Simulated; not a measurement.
# Y (element-swapped structure): how the settings move a single-point run

Aim: see which settings change the result for Y (element-swapped structure), by how much, and at what cost.

Method: reference: DFT r2SCAN, plane waves, PAW, scalar-relativistic, no spin polarisation.

1 further run of the same task is left out (for a known fault of the program).

## 1. The system as given

The structure is hexagonal, space group P6_3/mmc (No. 194). Conventional cell: a = 3.449 Å, b = 3.449 Å, c = 5.396 Å, α = 90.00°, β = 90.00°, γ = 120.00°. Y (site symmetry -6m2) is surrounded by 12 Y at 3.35 to 3.45 Å.

Coordinates:

```
CELL_PARAMETERS angstrom
1.72458 2.98706 0.00000
-1.72458 2.98706 0.00000
0.00000 0.00000 5.39614
ATOMIC_POSITIONS crystal
Y 0.33333 0.33333 0.25000
Y 0.66667 0.66667 0.75000
```

## 2. Reference

Input file input.yaml:

```yaml
crystal:
  lattice:
    - [1.724584, 2.987062, 0.0]
    - [-1.724584, 2.987062, 0.0]
    - [0.0, 0.0, 5.396144]
  atoms:
    - { symbol: "Y", position: [0.33333, 0.33334, 0.25] }
    - { symbol: "Y", position: [0.66666, 0.66667, 0.75] }
  symmetry: { tolerance: 0.0003 }
kpoints:
  mp_grid: { grid: [6, 6, 4], shift: [0, 0, 0] }
magnetization:
  spin_polarized: false
scf:
  occupations: { method: fermi_dirac, width: 0.1379 }
hamiltonian:
  pseudopotentials: { kind: paw }
  xc: r2scan
basis:
  ecutwfc: 500
output:
  forces: true
  stress: true
  eigenvalues: true
```

On the command line:

```
> dft run input.yaml --threads 1 --pin off --max-ram 2560MiB --backend cpu --events-out ev --progress --plain --runs-dir out
```

## 3. Variant: hubbard.sites [{species: Y, l: d, u_eff: 3.0}], hubbard.double_counting amf, ecutwfc 600 eV

input.yaml: that of step 2 with these lines changed.

```diff
@@ -18,4 +18,5 @@
   xc: r2scan
+  hubbard: { sites: [{ species: "Y", l: d, u_eff: 3.0 }], double_counting: amf }
 basis:
-  ecutwfc: 500
+  ecutwfc: "600 eV"
 output:
```

## 4. Changing settings: dispersion d3bj, accuracy low

input.yaml: that of step 2 with these lines changed.

```diff
@@ -18,2 +18,3 @@
   xc: r2scan
+  dispersion: d3bj
 basis:
@@ -24 +25,6 @@
   eigenvalues: true
+  write_density: true
+  write_potential: true
+  elf: true
+  volumetric_format: npy
+accuracy: low
```

## 5. Variant: pseudopotentials.kind nc

input.yaml: that of step 2 with these lines changed.

```diff
@@ -16,3 +16,3 @@
 hamiltonian:
-  pseudopotentials: { kind: paw }
+  pseudopotentials: { kind: nc }
   xc: r2scan
```

What does the calculation give? Wanted: for each run, ending; energy change; pressure; gap; force.

As calculated:

```
                                                                                           run     ending                                        energy change  pressure (GPa)  gap (eV)  force (eV/Å)  cycles   time
                                                                                     reference  converged                                                    0            10.0      0.00          0.00       6  3.1 s
1: hubbard.sites [{species: Y, l: d, u_eff: 3.0}], hubbard.double_counting amf, ecutwfc 600 eV  converged  -1.7 meV/atom (U changed: no physical gain or loss)            10.0      0.00          0.00       7    5 s
                                                              2: dispersion d3bj, accuracy low  converged     -189.8 meV/atom (offset of the dispersion model)             8.9      0.00          0.00       6  3.4 s
                                                                   3: pseudopotentials.kind nc  converged                                       not comparable             9.7      0.00          0.00       7  3.1 s
```

Times don't compare one to one where runs were asked for different outputs or read a saved state (see the inputs); cycles may leave out searches for a lower state.

Residual by cycle in the longest SCF loop of each run; runs are numbered as in the table. The quantity is the density residual dr2, in eV.

```
cycle  reference    run 1    run 2   run 3
    1      0.014    0.198    0.014   0.245
    2    0.00698   0.0865  0.00698  0.0973
    3     2.1e-4  0.00436   2.1e-4  0.0015
    4     1.6e-5   2.0e-4   1.6e-5  1.3e-4
    5     2.9e-7   6.5e-6   2.9e-7  2.6e-6
    6     6.4e-8   5.3e-7   6.4e-8  1.2e-7
    7          -   5.0e-8        -  1.8e-8
```

**Reading.** Run 3 ran under the cutoff that the potentials recommend, as the log warns, so basis error is mixed into its values, and swamps them where the cutoff is far short. A changed U is a change of model: its shifts are not errors of convergence.

The reference is no final answer either: its mesh is coarse for a cell with so small a gap or none; the structure is made up and not relaxed.

**Sources of the measured values.**

The stable form of yttrium under ordinary conditions is the hcp α phase. Its hexagonal cell is given in a reference work as a = 3.65 Å and c = 5.73 Å [3]. A measurement on yttrium foil by EXAFS at the Y K-edge gives a first-shell Y–Y distance of 3.61 ± 0.01 Å, fitted as one shell of 12 neighbours [7]. In the hcp cell these are six neighbours at the distance a and six slightly closer ones, so the fitted distance is an average over the two sets and agrees with the cell.

The energy needed to separate the crystal into atoms comes from reference works. One gives 100.49 kcal/mol at 0 K and 100.7 kcal/mol at 298.15 K [2]; the difference of about 0.2 kcal/mol reflects the larger heat content of the gas. The formation enthalpy of the atomic gas is also given as 421.3 kJ/mol [1], which matches the room-temperature value. Cohesive energies are listed as 4.37 eV/atom at 0 K, relative to neutral ground-state atoms [5], and as 100.8 kcal/mol [6]; these are the same value in different units. A static calculation leaves out the zero-point motion of the crystal, and its cohesive energy should therefore be compared with the 0 K value raised by roughly 0.02 eV/atom.

The standard entropy at 298 K is 44.4 J/(mol K) [4]. The transition from the α phase to the bcc β phase, which takes place on heating shortly below the melting point, has a compiled enthalpy of 4.99 kJ/mol [4], also given as 5.0 kJ/mol [11].

The compiled densities are 4.47 g/cm³ [10], 4.457 g/cm³ [8] and 4.478 g/cm³ [9]. The first is the usual value and agrees with the cell above; the other two are slightly off, one low and one high.

Sources

[1] a printed reference work, on standard thermodynamic data of minerals and elements
[2] a printed reference work, on thermochemical properties of yttrium and zinc compounds
[3] a printed reference work, on periodic table of element crystal structure data
[4] a printed reference work, on thermodynamic properties of rare-earth metals
[5] a printed reference work, on covalent crystals and cohesive energies of elements
[6] a printed reference work, on crystal bonding, cohesive energies and elasticity of elements
[7] "Local Environment of Sc and Y Dopant Ions in Aluminum Nitride Thin Films" (2024, doi:10.1021/acsaelm.3c01390)
[8] a printed reference work, on nodularising agents and rare earths for cast iron
[9] a printed reference work, on physical and magnetic constants of rare-earth metals
[10] a printed reference work, on physical constants of elements and simple compounds
[11] a printed reference work, on enthalpies of polymorphic transitions in elements and compounds

Run times: 4 timed runs behind this (inputs of 2 atoms) took 3.1 to 5 s of wall time each, on one thread of Arm Neoverse V1. The hosts were shared with other jobs. The program was a development build.
